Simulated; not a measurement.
# KCl at fixed geometry

Aim: for KCl, a crystal from a database, its volume scaled a little, find whether it is a metal or has a gap, how the charge is shared and how far the cell is from equilibrium. The atoms and the cell stay fixed.

The COD cell was measured well above room temperature, so it is larger than a cold one.

Program: an electronic-structure code. Level of theory: DFT, LDA, no spin polarisation, plane waves, PAW. These are calculated values, not measurements.

**1. The cell**

The structure is cubic, space group Fm-3m (No. 225). Conventional cell: a = 6.379 Å, b = 6.379 Å, c = 6.379 Å, α = 90.00°, β = 90.00°, γ = 90.00°. Around K (site symmetry m-3m) lie 6 Cl at 3.19 Å. Cl (site symmetry m-3m) has 6 K at 3.19 Å as nearest neighbours.

Coordinates:

```cif
data_structure
_symmetry_space_group_name_H-M 'P 1'
_symmetry_Int_Tables_number 1
_cell_length_a 4.5106
_cell_length_b 4.5106
_cell_length_c 4.5106
_cell_angle_alpha 60.000
_cell_angle_beta 60.000
_cell_angle_gamma 60.000
_cell_volume 64.89
loop_
_atom_site_label
_atom_site_type_symbol
_atom_site_fract_x
_atom_site_fract_y
_atom_site_fract_z
_atom_site_occupancy
K1 K 0.00000 0.00000 0.00000 1
Cl1 Cl 0.50000 0.50000 0.50000 1
```

It is a restart: the density comes from an earlier run on this cell.

**2. The calculation**

input.yaml reads:

```yaml
crystal:
  lattice:
    - [0.0, 3.189466, 3.189466]
    - [3.189466, 0.0, 3.189466]
    - [3.189466, 3.189466, 0.0]
  atoms:
    - { symbol: K, position: [0.0, 0.0, 0.0] }
    - { symbol: Cl, position: [0.5, 0.5, 0.5] }
  symmetry: { tolerance: 0.0003 }
kpoints:
  mp_grid: { grid: [7, 7, 7], shift: [0, 0, 0] }
  band_path:
    path:
      - [0.0, 0.0, 0.0]
      - [0.5, 0.0, 0.5]
      - [0.625, 0.25, 0.625]
      - [0.375, 0.375, 0.75]
      - [0.0, 0.0, 0.0]
      - [0.5, 0.5, 0.5]
      - [0.5, 0.25, 0.75]
      - [0.5, 0.0, 0.5]
    npoints: 8
magnetization:
  spin_polarized: false
scf:
  occupations: { method: fermi_dirac }
  lower_state_search: "off"
  max_iter: 200
hamiltonian:
  pseudopotentials: { kind: paw }
  xc: lda
basis:
  ecutwfc: 420
  fft_grid_basis: typed
output:
  forces: true
  stress: true
  eigenvalues: true
  bader: true
  populations: true
  elf: true
  write_potential: true
  volumetric_format: npy
  dos:
    e_range: [-12, 8]
    de: 0.05
    projected: { site_lists: { Cl: [Cl], K: [K] } }
checkpoint:
  read: saved_state
```

Q: Predict the outcome of this session. Wanted: largest force; pressure; gap; Bader charges.

**Answer**, as computed:

| quantity | value |
| --- | --- |
| largest force | 0.000 eV/Å |
| pressure | -2.5 GPa |
| formation energy (elements from separate runs) | -2.10 eV/atom |
| gap (mesh and path) | 4.61 eV, direct |
| Bader charges | K +0.83, Cl -0.83 e |

What this shows: There is a gap of 4.61 eV, direct at the points sampled; within 0.7 eV of the edges the states project mainly on Cl p (97 %) below and K s (78 %) and Cl s (15 %) above. Gaps from semilocal functionals tend to lie below the measured ones. At the density minimum between K and Cl (3.19 Å) the ELF is 0.04 and the density 0.08 e/Å³, a closed-shell (ionic or weak) contact. The pressure of -2.5 GPa says the cell is too large. K loses most charge (+0.83 e on average) and Cl gains most (-0.83 e).

Measured gap of KCl: 8.68 eV (a printed reference work, monograph). This calculation gives 4.61 eV (-46.9 %). The calculation is for zero temperature, without spin-orbit coupling, at a pressure of -2.5 GPa, and reads a Kohn-Sham gap on the points sampled.

**Sources of the measured values.**

A printed reference work, monograph reports, for a bulk crystal of KCl: band gap 8.68 eV.

Run time: the run behind this (2 atoms in its input) took 5.9 s on one thread (processor not recorded). The program was a development build.
